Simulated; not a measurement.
# Reproducing tabulated values for VSb2 (I4/mcm)

From the experimental literature:
- lattice constant a: 6.55 Å (tetragonal a; a printed reference work on crystal structures of intermetallic A2B phases)
- lattice constant c: 5.63 Å (tetragonal c; a printed reference work on crystal structures of intermetallic A2B phases)

A 6-atom cell of VSb2 from a published structure, relaxed with r2SCAN in a PAW code. Space group I4/mcm (No. 140), tetragonal; a = 6.570 Å, c = 5.571 Å in the conventional setting, 20.04 Å³ an atom. Around V lie 2 V at 2.79 Å and 8 Sb at 2.85 Å; around Sb lie 4 V at 2.85 Å and 3 Sb at 2.90–3.29 Å. Computed at 0 K without zero-point motion; spin polarisation is off.

Space group I4/mcm (No. 140). a = 6.570 Å, b = 6.570 Å, c = 5.571 Å, α = 90.00°, β = 90.00°, γ = 90.00°
```
atom  site  symmetry       x       y       z
   V    4a       422  0.0000  0.0000  0.2500
  Sb    8h      m.2m  0.1560  0.6560  0.0000
```

Calculated gaps on this cell:
```
 level  k mesh             gap (eV)  edges  least direct gap (eV)
   PBE   6×6×6  none (overlap 1.00)      –                   0.00
r2SCAN   6×6×6  none (overlap 1.11)      –                   0.00
```

Comparison with experiment:
- Lattice constant a, measured 6.55 Å: PBE 6.609 (+0.9 %), r2SCAN 6.570 (+0.3 %).
- Lattice constant c, measured 5.63 Å: PBE 5.587 (-0.8 %), r2SCAN 5.571 (-1.1 %).
The calculated lattice is static; the measured one holds thermal expansion and zero-point motion. Reports marked as nanostructured, strained, doped, implanted or mixed samples, and transport gaps, were set aside.

Spin-orbit coupling is left out, which matters wherever the heavy atoms make up the band edges.

Wall times with 6 atoms in the input: PBE band structure, 7.6 s; r2SCAN single point, 10 s; PBE relaxation, 21 s; r2SCAN relaxation, 39 s. They ran on 2 threads of AMD EPYC 7R13 (Zen 3). Launch command: `dft run input.yaml --threads 2 --pin off --max-ram 29491MiB --backend cpu --events-out ev --progress --plain --runs-dir out`. The times give a sense of scale, and aren't a controlled comparison. The hosts were shared, and the program was a development build.
